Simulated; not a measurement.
**MnO (Fm-3m): zero-pressure volume and bulk modulus with rPW86-PBE + rVV10**

What volume and stiffness does rPW86-PBE + rVV10 with U = 3.9 eV on Mn 3d give for MnO (Fm-3m)?

Method: DFT rPW86-PBE + rVV10 with U = 3.9 eV on Mn 3d, scalar-relativistic, plane waves, PAW.

2 further runs of the same task are left out: 1 that didn't finish, 1 set aside as unsound or not needed. Runs told in other sessions of the task aren't counted.

**What was measured.**

At room temperature MnO is a largely ionic rock-salt crystal ($Fm\bar{3}m$), in which high-spin $\mathrm{Mn^{2+}}$ and $\mathrm{O^{2-}}$ each have six neighbours of the other kind. Its cubic edge is compiled as $4.4448$ Å at 299 K [2] and $0.4445$ nm [1], and the Mn–O distance as $2.22$ Å [10]. Thermal expansion makes this edge roughly 0.3 % longer than near zero temperature, and zero-point motion adds an expansion of comparable size over a static lattice. The oxide can be deficient in manganese, so the compiled values are not fine tests.

The strength of the ionic bonding shows in a compiled lattice energy of $-39.5$ eV relative to free ions [6]. The formation enthalpy from the elements at 298 K is compiled as $-384.928$ kJ/mol [4] and $-92.07$ kcal/mol [5], which agree to about 0.3 kJ/mol. Compiled elastic constants are, in units of $10^{11}$ dyn/cm², $C_{11}=22.4$, $C_{12}=11.4$ and $C_{44}=7.8$ [3], against $22.3$, $12$ and $7.9$ [6]; $C_{12}$ differs most.

The half-filled $3d$ shell gives a compiled effective paramagnetic moment of $5.95\,\mu_B$ [12], which is not the ordered moment. Antiferromagnetic order sets in at a compiled 117 K [8] or 120 K [9]. According to earlier work quoted in [7], the moments form ferromagnetic sheets parallel to (111), coupled antiferromagnetically, and lie in these sheets along $\langle 11\bar{2}\rangle$. As also reported there from earlier work, this spin structure is incompatible with a purely rhombohedral distortion [7].

The polar lattice modes follow this order. Far-infrared reflectivity from a (100) single-crystal platelet gives three transverse modes at 5 K, the lowest near 264 and the highest near 292 cm⁻¹ [7]. A calculation with disordered moments, or with none, would miss this splitting. In the paramagnetic phase at room temperature the longitudinal mode lies at 556 cm⁻¹; the fits left out a range below it where anharmonic effects are strong [7]. A compiled longitudinal frequency of $14.51$ THz [3] is some 13 % lower, unusual beside infrared results, and doubtful.

The static dielectric constant calculated from the fitted modes is $20.75$ at room temperature and $20.6$ at 5 K, the latter summed over all three modes [7]. The electronic part, $\varepsilon_\infty=4.85$, is an average over 5 to 305 K of fits that scatter between 4.7 and 5.0 without a systematic trend [7]. The square of the compiled refractive index, $2.19$ [13], falls within that scatter.

Commercial MnO has an optical gap of $4.13$ eV by UV-vis spectroscopy [14], somewhat above the roughly 3.6 to 3.8 eV usual for the absorption onset. Electron–hole attraction and lattice vibrations both place an optical gap below the static quasiparticle gap.

For a reference MnO sample, the Mn K edge lies at $6545.7\pm0.5$ eV, read at half the step height of the background function because a broad peak alters the slope at the edge [11].

Sources

[1] a printed reference work, on crystal structures of compound semiconductors and lattice constants
[2] a printed reference work, on lattice parameters of rock-salt type crystals
[3] a printed reference work, on interatomic potentials for metal oxide simulations
[4] a printed reference work, on estimating formation enthalpies of binary complex oxides
[5] a printed reference work, on standard thermochemical properties of inorganic compounds
[6] a printed reference work, on interatomic potentials for ionic metal oxides
[7] "Magnetic-order induced phonon splitting in MnO from far-infrared spectroscopy" (2007, arXiv:0707.0820)
[8] a printed reference work, on antiferromagnetic ordering temperatures of transition metal salts
[9] a printed reference work, on magnetic properties of ferrites and antiferromagnets
[10] a printed reference work, on structure and formation heats of inorganic solids
[11] "Structural and paramagnetic properties of dilute Ga1-xMnxN" (2009, arXiv:0912.4216)
[12] a printed reference work, on antiferromagnetic crystals, Néel temperatures and magnetic moments
[13] a printed reference work, on refractive indices of inorganic crystals for identification
[14] "Efficient Water Splitting Cascade Photoanodes with Ligand‐Engineered MnO Cocatalysts" (2018, doi:10.1002/advs.201800727)

Compared below:

From “Magnetic-order induced phonon splitting in MnO from far-infrared spectroscopy”, 2007, arxiv:0707.0820, for a bulk crystal of MnO at 300 K: lattice constant a 4.4457 Å.

The results are compared with them further down.

### Step 1. The structure to begin with

Symmetry: Fm-3m, No. 225, cubic system. The conventional cell has a = 4.444 Å, b = 4.444 Å, c = 4.444 Å, α = 90.00°, β = 90.00°, γ = 90.00°. Around Mn (site symmetry m-3m) lie 6 O at 2.22 Å. O (site symmetry m-3m) has 6 Mn at 2.22 Å in its first shell of neighbours.

Coordinates:

```cif
data_structure
_symmetry_space_group_name_H-M 'P 1'
_symmetry_Int_Tables_number 1
_cell_length_a 3.1424
_cell_length_b 3.1424
_cell_length_c 3.1424
_cell_angle_alpha 60.000
_cell_angle_beta 60.000
_cell_angle_gamma 60.000
_cell_volume 21.94
loop_
_atom_site_label
_atom_site_type_symbol
_atom_site_fract_x
_atom_site_fract_y
_atom_site_fract_z
_atom_site_occupancy
Mn1 Mn 0.00000 0.00000 0.00000 1
O1 O 0.50000 0.50000 0.50000 1
```

At PBE+U (U_eff = 3.9 eV on Mn 3d), an earlier run found 9.55 GPa for this cell of 10.971 Å³/atom (10×10×10 mesh), gap on the mesh 0.13 eV, spin moments in the atoms' spheres Mn 4.28; O 0.18 μB. The cell is compressed at this level.

### Step 2. At the given cell

The input, input.yaml:

```yaml
crystal:
  lattice:
    - [0.0, 2.2220003343, 2.2220003343]
    - [2.2220003343, 0.0, 2.2220003343]
    - [2.2220003343, 2.2220003343, 0.0]
  atoms:
    - { symbol: Mn, position: [0.0, 0.0, 0.0], spin: 4.7 }
    - { symbol: O, position: [0.5, 0.5, 0.5] }
basis:
  ecutwfc: 420
  ecutrho_ratio: 4
kpoints:
  mp_grid: { grid: [10, 10, 10] }
hamiltonian:
  xc: { exchange: rpw86, correlation: pbe }
  dispersion: rvv10
  hubbard: { sites: [{ species: Mn, l: d, u_eff: 3.9 }] }
scf:
  occupations: { method: gaussian, width: 0.05 }
  lower_state_search: "off"
output:
  forces: true
  stress: true
  eigenvalues: true
  populations: true
  hubbard: { sites: [{ species: Mn, l: d }] }
magnetization:
  spin_polarized: true
checkpoint:
  read: start.run
  write: ck
  compress: false
  write_wavefunctions: false
  write_every: 100000
```

start.run holds the state of a PBE+U run on this cell.

The run is started by

```console
$ dft run input.yaml --threads 4 --pin off --max-ram 8192MiB --backend cpu --events-out ev --progress --plain --runs-dir out
```

What it wrote:

```text
Warning: checkpoint.read: spin seed differs: saved 0cb7839a2810…, current 7d9f28a7865b…; the loaded state replaces the seed-built initial guess (but the starting_ns of a DFT+U solve that opens without the state's occupation matrices), so the run may converge into the producing seed's basin, or, where the symmetry group that follows from this deck's starting moments and starting_ns does not hold the saved magnetisation, lose that magnetisation at its first build. Where atoms have moved since the state was saved, this difference can also decide whether moments are moved with them. A self-consistent run of this deck without the state starts from its starting moments and, under a DFT+U term, its starting_ns
Warning: checkpoint.read: hamiltonian.xc differs: saved pbe, current {"exchange":"rpw86","correlation":"pbe","exx":null}; the SCF iterates under this deck's functional from the saved state
Warning: checkpoint.read: nonlocal correlation: the saved state records none, this deck's functional has rvv10 on all electrons (hamiltonian.pseudopotentials.all_electron_dispersion); the SCF iterates under this deck's functional from the saved state
Warning: RAYON_NUM_THREADS=4 ignored (pool sized by the plan → 4); use --threads N
Mn: projections on atomic orbitals take those of the free atom [Ne] 3s2 3p6 3d5 4s2, of charge +0.00 (hamiltonian.pseudopotentials.projection_atoms); the dataset's partial waves leave at most 9.0e-7 of an orbital's norm unspanned inside its sphere
O: projections on atomic orbitals take those of the free atom [He] 2s2 2p4, of charge +0.00 (hamiltonian.pseudopotentials.projection_atoms); the dataset's partial waves leave at most 1.9e-8 of an orbital's norm unspanned inside its sphere
Engine: dft, x86_64-unknown-linux-gnu
Pseudopotentials: kind: paw
Pseudopotential: Mn, paw, valence charge 15, recommended cutoff 420 eV (normal), Mn.paw
Pseudopotential: O, paw, valence charge 6, recommended cutoff 420 eV (normal), O.paw
Functional definition: unnamed
  exchange = rpw86_x
  correlation = pbe_c + rvv10(6.3, 0.0093)
Crystal: 2 atoms, lattice volume = 21.941 Å³
Basis set: ecut = 420 eV, 411 PW (Γ), exchange–correlation on 48×48×48 points (8 copies of the dense FFT grid, shifted against one another)
Bands: 17, of which v1, the nominal top of the filled ones, is band 11 counted from 1 (10 counted from 0)
Symmetry: 48 space group operations
Space group: Fm-3m (ITA 225), of the structure as read, at distance tolerance 2.8e-5 Å
Magnetic group: BNS 225.116 (UNI 1618), of the structure as read, at distance tolerance 2.8e-5 Å
k-points: 47 of 1000
Non-local potential: Mn, projectors of the file, l = 0: 3, l = 1: 2, l = 2: 3, l = 3: 1
Non-local potential: O, projectors of the file, l = 0: 2, l = 1: 2, l = 2: 1
PAW form: soft (Blöchl's): semilocal exchange-correlation on the pseudo side does not see the compensation charge
rVV10 density: all electrons in the spheres
PAW frozen core: Mn, regenerated for the run's functional, and the local potential with it (the file was generated under x = pbe(κ = 0.804, μ = 0.2195149727645171), c = pbe(β = 0.06672455060314922))
PAW frozen core: O, regenerated for the run's functional, and the local potential with it (the file was generated under x = pbe(κ = 0.804, μ = 0.2195149727645171), c = pbe(β = 0.06672455060314922))
PAW one-centre angular grid: Mn, 590 points (default); XC on 96 Gauss nodes
PAW one-centre angular grid: O, 110 points (default); XC on 64 Gauss nodes
Initial density: read from a saved state, or passed on in memory by an earlier SCF of this step, an earlier step, the calling program or the single point that the run made first
Starting moments: Σ|m| = 4.7 μB on 1 of 2 sites; this step starts from the density that it was given
Initial wavefunctions: pseudopotential atomic-orbital guess
Functional: x = rpw86, c = pbe(β = 0.06672455060314922) + rvv10(b = 6.3, C = 0.0093)
iter 1 solved again at ethr=1.18e-4 eV; its pass at ethr=3.10e-3 eV (dr2=2.48e-2 eV) is discarded
SCF iter   1: F=—  HF=-4492.608970 eV  |F-HF|=—  |Δ(HF+E_count)|=         —  Δρ=8.22e-3 (↑8.22e-3 ↓5.20e-3)  dr2=2.47e-2  dr2_m=7.18e-4  M=5.000 μB ∫|m|=5.000 μB  β_m=0.30  ethr=1.18e-4  ⟨swp⟩=1.0  Hψ=8779  notcnv=0
preconditioner: auto → none  [insulator: Δε(μ)=0.170 eV  Ē_g=14.437 eV  σ=0.050 eV  W_gap=0.97  n_scr=8 (ndim 8)  ℏωp=28.6 eV  f_vac=0.000  D(μ)=0.00/eV (n_scr^D=0)  ε∞_Penn≈4.9]
SCF iter   2: F=—  HF=-4492.602942 eV  |F-HF|=—  |Δ(HF+E_count)|=   6.03e-3  Δρ=1.97e-3 (↑1.56e-3 ↓1.97e-3)  dr2=7.45e-4  dr2_m=4.07e-4  M=5.000 μB ∫|m|=5.000 μB  β_m=0.29  ethr=1.17e-4  ⟨swp⟩=2.2  Hψ=2601  notcnv=0
SCF iter   3: F=—  HF=-4492.602960 eV  |F-HF|=—  |Δ(HF+E_count)|=   1.82e-5  Δρ=1.58e-3 (↑1.58e-3 ↓1.15e-3)  dr2=1.96e-4  dr2_m=2.56e-4  M=5.000 μB ∫|m|=5.000 μB  β_m=0.63  ethr=3.55e-6  ⟨swp⟩=1.5  Hψ=1798  notcnv=0
SCF iter   4: F=—  HF=-4492.603137 eV  |F-HF|=—  |Δ(HF+E_count)|=   1.77e-4  Δρ=3.74e-4 (↑3.74e-4 ↓2.46e-4)  dr2=2.00e-5  dr2_m=1.23e-5  M=5.000 μB ∫|m|=5.000 μB  β_m=0.57  ethr=9.35e-7  ⟨swp⟩=2.1  Hψ=2213  notcnv=0
SCF iter   5: F=—  HF=-4492.603140 eV  |F-HF|=—  |Δ(HF+E_count)|=   3.61e-6  Δρ=1.28e-4 (↑7.84e-5 ↓1.28e-4)  dr2=3.43e-7  dr2_m=2.02e-6  M=5.000 μB ∫|m|=5.000 μB  β_m=0.71  ethr=9.52e-8  ⟨swp⟩=2.1  Hψ=2319  notcnv=0
SCF iter   6: F=-4492.603141 eV  HF=-4492.603141 eV  |F-HF|=1.93e-8  |Δ(HF+E_count)|=   9.62e-7  Δρ=1.46e-5 (↑1.14e-5 ↓1.46e-5)  dr2=1.31e-8  dr2_m=2.46e-8  M=5.000 μB ∫|m|=5.000 μB  ethr=4.76e-10  ⟨swp⟩=5.1  Hψ=6869  notcnv=0
SCF 1 converged in 6 iterations: F = -4492.603141 eV  dr2 = 1.31e-8
SCF converged after 6 iterations
Magnetization: 5.0000 μB (13.0000 up, 8.0000 down)
Absolute magnetization: 5.0000 μB (∫|ρ↑−ρ↓|, with the PAW one-centre terms)
Spin contamination: 0.0044 ħ² per cell (⟨S²⟩ above its minimum at these occupations)
Per-site moments (μB) at R_I (Å): [(4.266683715451882, 0.9165751378987501), (0.20220647384658327, 0.9165751378987501)]
Free energy (F): -4492.603141 eV
Harris-Foulkes:  -4492.603141 eV  (|F-HF|=1.93e-8)
Internal energy: -4492.603135 eV  (E = F + TS)
E sigma→0 (E₀):  -4492.603138 eV
Entropy (-TS):   -0.000007 eV (-0.003 meV/atom)
Fermi energy:    12.972913 eV
--- Per-component energies (eV) ---
  E_band       = -255.579976
  E_kinetic    = 474.616236
  E_local      = -2227.240444  (includes V_loc(G=0)·N_el)
  E_nonlocal   = 300.101634
  E_hartree    = 894.426826
  E_xc         = -184.108874
  E_vxc        = -236.223012  (∫ρ·V_xc dr)
  E_hubbard    = 0.528145  (on-site DFT+U / exact-exchange correction)
  E_vhub       = -9.203921  (the Hubbard potential's part of the band-sum identity)
  E_paw        = -1494.311311  (= ΣΔE_a)
  E_vpaw       = -346.485758  (= ΣTr[D̂ρ^β])
  E_aug_tail   = 0.003126  (compensation charges beyond the density's cutoff)
  E_ewald      = -2256.507253
  E_core_change = -0.111221  (= ΣΔE_core)
  E_smearing   = -0.000007  (= −TS)
  E_closure    = -0.000000  (closes the sum)
  Σ components = -4492.603141   (vs F -4492.603141, Δ=0.00e0)
--- Forces (eV/Å), atoms counted from 1 ---
  atom   1  Mn    -0.00000000     0.00000000    -0.00000000
  atom   2  O      0.00000000    -0.00000000     0.00000000
  max |Σ_I F_I| component: 2.31e-29 eV/Å
--- Stress (GPa, compression-positive) ---
       11.241990       0.000000       0.000000
       -0.000000      11.241990      -0.000000
       -0.000000      -0.000000      11.241990
  P = ⅓ Tr σ = 11.2420 GPa (112.420 kbar)
--- Band table (eV; the first three rows and the last of 94) ---
  k-point 0 ↑: bands = ["-68.5766", "-37.1795", "-37.1795", "-37.1795", "-6.4535", "8.1651", "8.1651", "8.1651", "8.7158", "8.7158", "10.0859", "10.0859", "10.0859", "13.0362", "27.6469", "29.8434", "29.8434"]
  k-point 1 ↑: bands = ["-68.5760", "-37.1855", "-37.1803", "-37.1803", "-6.3657", "7.8976", "8.0820", "8.0820", "8.4235", "8.4235", "9.6975", "10.5835", "10.5835", "13.7706", "26.4714", "29.4255", "29.4255"]
  k-point 2 ↑: bands = ["-68.5745", "-37.2014", "-37.1823", "-37.1823", "-6.1272", "6.9989", "7.4845", "7.4845", "8.5253", "8.5253", "9.4900", "11.4101", "11.4101", "15.1046", "24.4268", "28.1330", "28.1330"]
  k-point 46 ↓: bands = ["-63.5219", "-32.3648", "-32.3516", "-32.3379", "-4.9663", "7.7724", "8.3829", "8.6470", "15.7953", "16.7818", "16.9951", "17.5632", "17.6201", "22.0308", "22.9214", "23.7677", "26.3007"]
Occupation matrices written to <dir>
--- Löwdin populations: 2 sites ---
  site symbol       q [e]    m [muB]
     0     Mn     13.7580     4.7373
     1      O      7.1207     0.2439
  spilling = 0.005774 (of n_electrons = 21.000000)
--- Occupation matrices: 1 shell (run DFT+U table (all-electron-ortho-atomic); ε = 1.29e-3) ---
  Mn0 d_3D: site group Oh (m-3m)
  Mn0 d_3D up     Tr n = 4.9855  λ = 0.994 0.994 0.999 0.999 0.999  [2× z2 0.50 (Eg 1.00) Eg(1.00) | 3× xz 0.33 (T2g 1.00) T2g(1.00)]
  Mn0 d_3D dn     Tr n = 0.2761  λ = 0.031 0.031 0.031 0.092 0.092  [3× xz 0.33 (T2g 1.00) T2g(1.00) | 2× z2 0.50 (Eg 1.00) Eg(1.00)]
  Tr n, λ and their labels are of the run-group-symmetrised matrices; stabiliser: 48 of 96 elements of G0×{1,Θ} (closed), max defect 2.4e-15 at τ = 2.7e-4
```

It took 0.89 s on 4 threads of Intel Xeon 6975P-C (Granite Rapids), shared host; peak memory 0.39 GiB.

Result: volume 10.971 Å³/atom, pressure 11.24 GPa, mesh gap 0.16 eV, spin moments in the atoms' spheres Mn 4.27; O 0.20 μB.

[end of part 1 of 4]
